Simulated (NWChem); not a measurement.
# SO3 (sulfur trioxide): levels of theory compared

We compute a comparison of 3 runs (B3LYP/6-311+G**, r2SCAN/6-311+G**, MP2/6-311G**) of SO3 (sulfur trioxide). 

Program for the calculation: NWChem 7.3.0.

1 further run of the same task is left out (set aside as unsound or not needed). Runs told in other sessions of the task aren't counted.

**What is known from experiment.**

Sulfur trioxide, SO₃, free molecule

The free SO₃ molecule is planar with D₃h symmetry, its three equivalent S–O bonds having strong multiple-bond character and a length of 1.4198 Å from infrared spectroscopy, a compiled value [8]. Removing one oxygen atom to leave SO₂ takes 342.7 kJ/mol in a reference compilation [7]. A static well depth exceeds the zero-kelvin dissociation energy by roughly 14 kJ/mol, the zero-point energy lost when the bond breaks.

For formation of the gas from the elements, reference works give enthalpies of −94.6 kcal/mol at 298.16 K [1], −94.39 kcal/mol at 298.15 K [2] and −395.4 kJ/mol [3]; these agree to within about 1 kJ/mol. The compiled standard molar entropy of the gas is 256.65 J/(mol K) at 298.15 K [4].

The electrons are firmly held, with a compiled first ionisation energy of 12.82 eV [6]. The oxygen atoms are only weakly basic: the compiled proton affinity is 588.3 kJ/mol [5], well below that of water.

The asymmetric stretch ν₃ is represented by an infrared band at 1396 cm⁻¹, assigned to SO₃ in an SO₂-containing mixed ice irradiated with soft X-rays at 50 K [9]. The same table also lists the band for unirradiated ice at 90 K [9], which makes its assignment to an irradiation product uncertain. It belongs in any case to a molecule in ice, and is a poor reference for the free molecule.

Sources

[1] a printed reference work, on thermodynamic properties and molecular dipole moments tables
[2] a printed reference work, on heats and free energies of formation of compounds
[3] a printed reference work, on standard thermodynamic properties of inorganic and organic substances
[4] a printed reference work, on thermochemical data of inorganic oxides and sulfates
[5] a printed reference work, on gas-phase proton affinities of small molecules
[6] a printed reference work, on ionisation energies of gas-phase atoms and small molecules
[7] a printed reference work, on melting points, boiling points and bond dissociation energies
[8] a printed reference work, on gas-phase molecular structures of inorganic molecules
[9] "The effect of broadband soft X-rays in SO2-containing ices: Implication on the photochemistry of ices towards young stellar objects" (2015, arXiv:1509.00237)

This is context; the session makes no direct comparison.

## Step 1: The system as given

The species is SO3 (4 atoms), meant as a singlet with charge 0. SMILES: `O=S(=O)=O`. Geometry: relaxed at PBE0-D4/def2-TZVP.

Bond lengths: O1–S2 1.419 Å, S2–O3 1.419 Å, S2–O4 1.419 Å. Angles: O1–S2–O3 120.0°, O1–S2–O4 120.0°, O3–S2–O4 120.0°.

## Step 2: Energy and gradient at B3LYP/6-311+G(d,p) (run 1)

Contents of o3s.nw:

```
START o3s
TITLE "O3S gradient"
memory stack 880 mb heap 220 mb global 1100 mb
GEOMETRY noautosym nocenter noautoz
  O       -1.121570      -0.684610       0.536720
  S        0.000010      -0.000030      -0.000040
  O        1.308940      -0.327680       0.440460
  O       -0.187380       1.012320      -0.977150
END
BASIS spherical bse
  * library 6-311+G**
END
DFT
  xc b3lyp
  grid fine
  convergence energy 1e-08
  iterations 100
  mulliken
  print low
END
TASK dft gradient
```

The run is started by

```console
$ nwchem o3s.nw > o3s.out
```

Standard output:

```text
[...]
 d= 0,ls=0.0,diis     1   -623.6327352486 -8.08D+02  2.92D-02  2.76D+00     3.3
[...]
 d= 0,ls=0.0,diis    10   -623.8538048187 -7.80D-11  1.19D-07  1.33D-10    25.7
         Total DFT energy =     -623.853804818668
      One electron energy =    -1224.213685694894
           Coulomb energy =      467.460673782775
    Exchange-Corr. energy =      -51.589760628285
 Nuclear repulsion energy =      184.488967721736
[...]
      Total Density - Mulliken Population Analysis
     ---------------------------------------------
    Atom       Charge   Shell Charges
 -----------   ------   -------------------------------------------------------
    1 O    8     8.17   1.08  0.91  0.96  1.05  2.02  0.87  1.42 -0.16  0.01  0.02
    2 S   16    15.48   0.77  1.19  0.93  1.06  1.07  0.26  1.86  4.02  1.07  1.79  0.72  0.03  0.03  0.68
    3 O    8     8.17   1.08  0.91  0.96  1.05  2.02  0.87  1.42 -0.16  0.01  0.02
    4 O    8     8.17   1.08  0.91  0.96  1.05  2.02  0.87  1.42 -0.16  0.01  0.02
[...]
                         DFT ENERGY GRADIENTS
    atom               coordinates                        gradient
                 x          y          z           x          y          z
   1 O      -2.119460  -1.293725   1.014254    0.028267   0.017258  -0.013523
   2 S       0.000019  -0.000057  -0.000076    0.000009  -0.000012  -0.000008
   3 O       2.473538  -0.619225   0.832349   -0.032994   0.008260  -0.011096
   4 O      -0.354097   1.913007  -1.846546    0.004718  -0.025506   0.024627
 Task  times  cpu:       31.5s     wall:       31.5s
 Total times  cpu:       31.5s     wall:       31.5s
```

Wall time 32 s (1 thread of Intel Xeon Platinum 8259CL at 2.50GHz (Skylake/Cascade Lake), shared host); peak memory 0.12 GiB.

## Step 3: Energy and forces at r2SCAN/6-311+G(d,p) (run 2)

Contents of run.py:

```python
from ase import Atoms
from ase.calculators.nwchem import NWChem

atoms = Atoms(['O', 'S', 'O', 'O'], positions=[
    [-1.121570, -0.684610, 0.536720],
    [0.000010, -0.000030, -0.000040],
    [1.308940, -0.327680, 0.440460],
    [-0.187380, 1.012320, -0.977150],
])

calc = NWChem(
    label='a',
    theory='dft',
    memory='2200 mb',
    basis='6-311+G**',
    basispar='spherical bse',
    dft={'xc': 'r2scan', 'mult': '1', 'grid': 'fine', 'convergence': 'energy 1e-08', 'iterations': '100', 'mulliken': None},
)
atoms.calc = calc

forces = atoms.get_forces()
print(f"energy = {atoms.get_potential_energy():.6f} eV")
print("forces (eV/A):")
for s, f in zip(atoms.symbols, forces):
    print(f"{s:2s} {f[0]:10.5f} {f[1]:10.5f} {f[2]:10.5f}")
print("dipole (e A):", atoms.get_dipole_moment().round(4))
```

The run is started by

```console
$ export ASE_NWCHEM_COMMAND="nwchem PREFIX.nwi > PREFIX.nwo"
$ python run.py
```

Standard output:

```text
energy = -16972.376842 eV
forces (eV/A):
O    -1.54729   -0.94483    0.74043
S    -0.00170    0.00077    0.00010
O     1.80754   -0.45251    0.60786
O    -0.25850    1.39657   -1.34839
dipole (e A): [ 0. -0. -0.]
```

The calculator wrote a.nwi:

```
title "a"

permanent_dir a

scratch_dir a

start a

geometry units angstrom nocenter noautosym noautoz
  O  -1.1215700000000000e+00 -6.8461000000000005e-01 5.3671999999999997e-01
  S  1.0000000000000001e-05 -3.0000000000000001e-05 -4.0000000000000003e-05
  O  1.3089400000000000e+00 -3.2768000000000003e-01 4.4046000000000002e-01
  O  -1.8737999999999999e-01 1.0123200000000001e+00 -9.7714999999999996e-01
end

memory 2200 mb

basis spherical bse noprint
   * library 6-311+G**
end

dft
  xc r2scan
  mult 1
  grid fine
  convergence energy 1e-08
  iterations 100
  mulliken
end

task dft gradient
```

a.nwo, cut to the lines that bear on the results:

```text
[...]
         Total DFT energy =     -623.723349728125
[...]
  wavefunction    = closed shell
                         DFT ENERGY GRADIENTS
    atom               coordinates                        gradient
                 x          y          z           x          y          z
   1 O      -2.119460  -1.293725   1.014254    0.030090   0.018374  -0.014399
   2 S       0.000019  -0.000057  -0.000076    0.000033  -0.000015  -0.000002
   3 O       2.473538  -0.619225   0.832349   -0.035151   0.008800  -0.011821
   4 O      -0.354097   1.913007  -1.846546    0.005027  -0.027159   0.026222
[...]
```

Run time: 32 s. Hardware: 1 thread of Intel Xeon Platinum 8259CL at 2.50GHz (Skylake/Cascade Lake), shared host; peak memory 0.12 GiB.

## Step 4: Energy and gradient at MP2/6-311G(d,p) (run 3)

Contents of run.py:

```python
from ase import Atoms
from ase.calculators.nwchem import NWChem

system = Atoms('OSOO', positions=[
    [-1.121570, -0.684610, 0.536720],
    [0.000010, -0.000030, -0.000040],
    [1.308940, -0.327680, 0.440460],
    [-0.187380, 1.012320, -0.977150],
])

calc = NWChem(
    label='o3s',
    theory='mp2',
    memory='2200 mb',
    basis='6-311G**',
    basispar='spherical bse',
    scf={'nopen': '0', 'rhf': None, 'thresh': '1e-08', 'maxiter': '80'},
    mp2={'freeze': 'core 8', 'tight': None},
)
system.calc = calc

forces = system.get_forces()
print("Total energy (eV):", round(system.get_potential_energy(), 6))
print("forces (eV/A):")
for s, f in zip(system.symbols, forces):
    print(f"{s:2s} {f[0]:10.5f} {f[1]:10.5f} {f[2]:10.5f}")
```

The run is started by

```console
$ export ASE_NWCHEM_COMMAND="nwchem PREFIX.nwi > PREFIX.nwo"
$ python run.py
```

Standard output:

```text
Total energy (eV): -16947.141327
forces (eV/A):
O    -1.42527   -0.87016    0.68181
S    -0.00051    0.00072    0.00046
O     1.66361   -0.41652    0.55942
O    -0.23788    1.28596   -1.24174
```

The calculator wrote o3s.nwi:

```
title "o3s"

permanent_dir o3s

scratch_dir o3s

start o3s

geometry units angstrom nocenter noautosym noautoz
  O  -1.1215700000000000e+00 -6.8461000000000005e-01 5.3671999999999997e-01
  S  1.0000000000000001e-05 -3.0000000000000001e-05 -4.0000000000000003e-05
  O  1.3089400000000000e+00 -3.2768000000000003e-01 4.4046000000000002e-01
  O  -1.8737999999999999e-01 1.0123200000000001e+00 -9.7714999999999996e-01
end

memory 2200 mb

basis spherical bse noprint
   * library 6-311G**
end

scf
  nopen 0
  rhf
  thresh 1e-08
  maxiter 80
end
mp2
  freeze core 8
  tight
end

task mp2 gradient
```

o3s.nwo, cut to the lines that bear on the results:

```text
[...]
         Total SCF energy =   -622.051634064138
[...]
                         mp2 ENERGY GRADIENTS
    atom               coordinates                        gradient
                 x          y          z           x          y          z
   1 O      -2.119460  -1.293725   1.014254    0.027717   0.016922  -0.013259
   2 S       0.000019  -0.000057  -0.000076    0.000010  -0.000014  -0.000009
   3 O       2.473538  -0.619225   0.832349   -0.032352   0.008100  -0.010879
   4 O      -0.354097   1.913007  -1.846546    0.004626  -0.025008   0.024148
[...]
```

It took 32 s on 1 thread of Intel Xeon Platinum 8259CL at 2.50GHz (Skylake/Cascade Lake), shared host; peak memory 0.22 GiB.

## Step 5: The series

| run | level | integration grid | iteration cap | energy (Eh) | largest force (eV/Å) | wall time |
| --- | --- | --- | --- | --- | --- | --- |
| 1 | B3LYP/6-311+G** | fine | 100 | -623.853805 | 1.840 | 32 s |
| 2 | r2SCAN/6-311+G** | fine | 100 | -623.723350 | 1.960 | 32 s |
| 3 | MP2/6-311G** | – | 80 | -622.795962 | 1.804 | 32 s |

## Step 6: Outcome

```
                                                      quantity          value
                                           run 3: total energy  -622.79596 Eh
run 3: dipole moment (of the density that the program reports)         0.00 D
                    run 3: HOMO energy (Hartree–Fock orbitals)      -14.59 eV
                    run 3: LUMO energy (Hartree–Fock orbitals)        1.38 eV
                  run 3: HOMO–LUMO gap (Hartree–Fock orbitals)       15.97 eV
            run 3: correlation energy (8 core orbitals frozen)     -744.3 mEh
                               run 3: largest force on an atom     1.804 eV/Å
```

What this shows: Totals of different functionals can't be ranked against each other. All runs together took 96 s, the longest 32 s.
